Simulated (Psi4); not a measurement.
# NO2 (nitrogen dioxide): UMP2/cc-pwCVQZ (density fitting, density fitting for correlation, sweep point 8)

Aim: the energy change on altering one bond length of NO2 (nitrogen dioxide) at UMP2/cc-pwCVQZ (density fitting, density fitting for correlation, sweep point 8), from 2 runs. 

The results are computed with Psi4 1.11.

**What is known from experiment.**

Nitrogen dioxide is a bent molecule. In the gas phase, a compiled structure gives an N–O bond length of 1.188 ± 0.005 Å and an O–N–O angle of 134.10 ± 0.25° [4].

Its compiled enthalpy of formation from the elements, for the ideal gas at 0 K, is 8.59 ± 0.2 kcal/mol [1]. At 298 K, reference works give 34.23 ± 0.5 kJ/mol [2] and 7.93 kcal/mol [3]. The second of these is about 33 kJ/mol, so the two differ by roughly 1 kJ/mol, more than the uncertainty attached to the first. The molar heat capacity of the gas at constant volume is listed as 6.9 cal/(mol K) at room temperature [8].

The first adiabatic ionisation energy is 9.586 ± 0.002 eV [6] and the electron affinity 2.273 eV [7], both compiled values. The gas-phase proton affinity is tabulated as 591.0 kJ/mol [5]. For the oxygen 1s level, a compilation of gas-phase photoelectron data gives a binding energy of 541.3 eV [11].

The permanent electric dipole moment is listed as 0.316 × 10⁻¹⁸ esu cm, and the mean polarisability volume as 30.2 × 10⁻²⁵ cm³ [9].

In the near infrared, the ν₁+3ν₃ combination band of the main isotopologue, ¹⁶O¹⁴N¹⁶O, is centred at 5984.7 cm⁻¹, a value quoted from earlier work [10]. The same band of ¹⁸O¹⁴N¹⁸O was first observed at 5854 cm⁻¹, with a Fourier-transform spectrometer coupled to an optical cavity that lengthens the absorption path [10]. That measurement was made at room temperature on a gas mixture at a total pressure of 8.2 mbar, prepared by oxygen exchange between NO₂ and H₂¹⁸O [10]. Replacing both oxygen atoms thus lowers the band centre by about 131 cm⁻¹. Because of anharmonicity, both centres lie below the corresponding sums of harmonic wavenumbers.

Sources

[1] a printed reference work, on enthalpies of formation of small gas molecules
[2] a printed reference work, on thermodynamic properties of minerals and nitrogen compounds
[3] a printed reference work, on thermochemical properties of nickel, niobium and nitrogen compounds
[4] a printed reference work, on bond lengths and angles of inorganic molecules
[5] a printed reference work, on gas-phase proton affinities and ionisation energies
[6] a printed reference work, on ionisation energies of gas-phase atoms and small molecules
[7] a printed reference work, on electron affinities and ionization of atoms and molecules
[8] a printed reference work, on kinetic theory and specific heats of gases
[9] a printed reference work, on physical properties of adsorbate gases and vapors
[10] "Experimental observation of the ν1+3ν3 combination bands of 16O14N18O and 18O14N18O in the near infrared spectral region" (2024, doi:10.1016/j.heliyon.2024.e24853)
[11] a printed reference work, on core-level binding energies from photoelectron spectroscopy

This is context; the session makes no direct comparison.

### Step 1. Starting point

The species is NO2 (3 atoms), meant as a doublet with charge 0. As SMILES, `[O]N=O`. The coordinates come from a GFN2-xTB relaxation.

Bond lengths: O1–N2 1.181 Å, N2–O3 1.181 Å. Angles: O1–N2–O3 137.9°.

### Step 2. A single-point energy at UMP2/cc-pwCVQZ (density fitting, density fitting for correlation, sweep point 8)

Contents of calc.in:

```
memory 1.6 GB

molecule {
  0 2
  O      0.38113886    -2.06433682    -0.00918407
  N     -0.46842531    -0.01585480    -0.25739960
  O      0.08726755     2.08019162     0.26658366
  units au
  symmetry c1
}

set reference uhf
set puream true
set scf_type df
set num_frozen_docc 0
set maxiter 150

e_tot, wfn = energy("mp2/cc-pwCVQZ", return_wfn=True)
```

Command:

```sh
$ psi4 calc.in calc.out -n 1
```

calc.out:

```text
[...]
  Running in c1 symmetry.
[...]
  Nuclear repulsion =   65.567001279351032
[...]
  Multiplicity = 2
[...]
  Nalpha       = 12
  Nbeta        = 11
[...]
    Number of basis functions: 252
[...]
   @DF-UHF iter   1:  -204.03047156798709   -4.69511e-01   2.06874e-03 DIIS/ADIIS
[...]
   @DF-UHF iter  16:  -204.12921253951913   -1.96394e-11   9.68469e-09 DIIS
[...]
   @S^2 Observed:                7.688387622E-01
[...]
    Orbital Energies [Eh]
    ---------------------
    Alpha Occupied:
       1A    -20.684223     2A    -20.684079     3A    -15.875051
       4A     -1.687931     5A     -1.511054     6A     -0.967126
       7A     -0.843099     8A     -0.808316     9A     -0.773536
      10A     -0.602312    11A     -0.531778    12A     -0.490143
    Alpha Virtual:
      13A      0.083982    14A      0.275203    15A      0.309068
      16A      0.390950    17A      0.419168    18A      0.461287
      19A      0.515558    20A      0.540025    21A      0.570999
      22A      0.617057    23A      0.633114    24A      0.650438
      25A      0.763762    26A      0.827881    27A      0.835110
[...]
  @DF-UHF Final Energy:  -204.12921253951913
   => Energetics <=
    Nuclear Repulsion Energy =             65.5670012793510324
    One-Electron Energy =                -409.4724833769387260
    Two-Electron Energy =                 139.7762695580685772
    Total Energy =                       -204.1292125395191306
  UHF NO Occupations:
  HONO-2 :   10  A 1.9969578
  HONO-1 :   11  A 1.9949437
[...]
 Multipole Moments:
 ------------------------------------------------------------------------------------
     Multipole            Electronic (a.u.)      Nuclear  (a.u.)        Total (a.u.)
 ------------------------------------------------------------------------------------
 L = 1.  Multiply by 2.5417464519 to convert [e a0] to [Debye]
 Dipole X            :         -0.2406121            0.0020984           -0.2385138
 Dipole Y            :         -0.0062904            0.0000625           -0.0062279
 Dipole Z            :          0.0000000           -0.0000000            0.0000000
 Magnitude           :                                                    0.2385950
[...]
```

It took 4.2 s on 1 thread of AMD EPYC 9R45 (Zen 5), shared host; peak memory 0.53 GiB.

### Step 3. The distorted shape, same level

Contents of input.in:

```
memory 1600 MB

molecule system {
  0 2
  O      0.27001352    -2.48349508    -0.11396749
  N     -0.57955066    -0.43501306    -0.36218302
  O      0.08726755     2.08019162     0.26658366
  units au
  symmetry c1
}

set {
  basis           cc-pwCVQZ
  reference       uhf
  puream          true
  scf_type        df
  num_frozen_docc 0
  maxiter         150
}

energy("mp2")
```

Command:

```sh
$ psi4 -i input.in -o input.out -n 1
```

input.out:

```text
[...]
  Running in c1 symmetry.
[...]
  Nuclear repulsion =   59.978273804639699
[...]
  Multiplicity = 2
[...]
  Nalpha       = 12
  Nbeta        = 11
[...]
    Number of basis functions: 252
[...]
   @DF-UHF iter   1:  -203.90825459963804   -9.02931e-01   2.41530e-03 ADIIS/DIIS
[...]
   @DF-UHF iter  37:  -204.07784833155318   -8.50662e-11   4.82501e-09 DIIS
[...]
   @S^2 Observed:                9.710928292E-01
[...]
    Orbital Energies [Eh]
    ---------------------
    Alpha Occupied:
       1A    -20.717313     2A    -20.687097     3A    -15.849638
       4A     -1.631377     5A     -1.415148     6A     -0.980036
       7A     -0.792648     8A     -0.785475     9A     -0.720340
      10A     -0.609736    11A     -0.549318    12A     -0.493592
    Alpha Virtual:
      13A      0.061526    14A      0.222713    15A      0.292891
      16A      0.383187    17A      0.414559    18A      0.428933
      19A      0.494958    20A      0.543527    21A      0.585690
      22A      0.598094    23A      0.641052    24A      0.648386
      25A      0.677394    26A      0.823072    27A      0.832685
[...]
  @DF-UHF Final Energy:  -204.07784833155318
   => Energetics <=
    Nuclear Repulsion Energy =             59.9782738046396986
    One-Electron Energy =                -398.6172092908931290
    Two-Electron Energy =                 134.5610871547002603
    Total Energy =                       -204.0778483315531844
  UHF NO Occupations:
  HONO-2 :   10  A 1.9742712
  HONO-1 :   11  A 1.9163053
[...]
 Multipole Moments:
 ------------------------------------------------------------------------------------
     Multipole            Electronic (a.u.)      Nuclear  (a.u.)        Total (a.u.)
 ------------------------------------------------------------------------------------
 L = 1.  Multiply by 2.5417464519 to convert [e a0] to [Debye]
 Dipole X            :         -0.0442137            0.0022917           -0.0419219
 Dipole Y            :         -0.3566331            0.0006134           -0.3560197
 Dipole Z            :         -0.0000000           -0.0000000           -0.0000000
 Magnitude           :                                                    0.3584794
[...]
```

It took 6 s on 1 thread of AMD EPYC 9R45 (Zen 5), shared host; peak memory 0.53 GiB.

### Step 4. Outcome

Level: UMP2/cc-pwCVQZ (density fitting, density fitting for correlation, sweep point 8).

| quantity | value |
| --- | --- |
| first shape: total energy | -205.01866 Eh |
| first shape: HOMO energy (Hartree–Fock orbitals) (highest over α and β) | -13.34 eV |
| first shape: LUMO energy (Hartree–Fock orbitals) (lowest over α and β) | 1.32 eV |
| first shape: correlation energy | -889.4 mEh |
| first shape: ⟨S²⟩ of the reference determinant | 0.769 |
| distorted shape: total energy | -204.94266 Eh |
| distorted shape: HOMO energy (Hartree–Fock orbitals) (highest over α and β) | -12.80 eV |
| distorted shape: LUMO energy (Hartree–Fock orbitals) (lowest over α and β) | 1.25 eV |
| distorted shape: correlation energy | -864.8 mEh |
| distorted shape: ⟨S²⟩ of the reference determinant | 0.971 |
| energy change with the N2–O3 bond stretched from 1.181 to 1.417 Å | 2.068 eV |

**Reading.** With the N2–O3 bond stretched from 1.181 to 1.417 Å the energy rises by 2.07 eV (200 kJ/mol). The first shape isn't relaxed at this level, so the change isn't measured from a minimum. ⟨S²⟩ (distorted shape) is 0.97 where a pure doublet has 0.75: the reference is spin-contaminated.
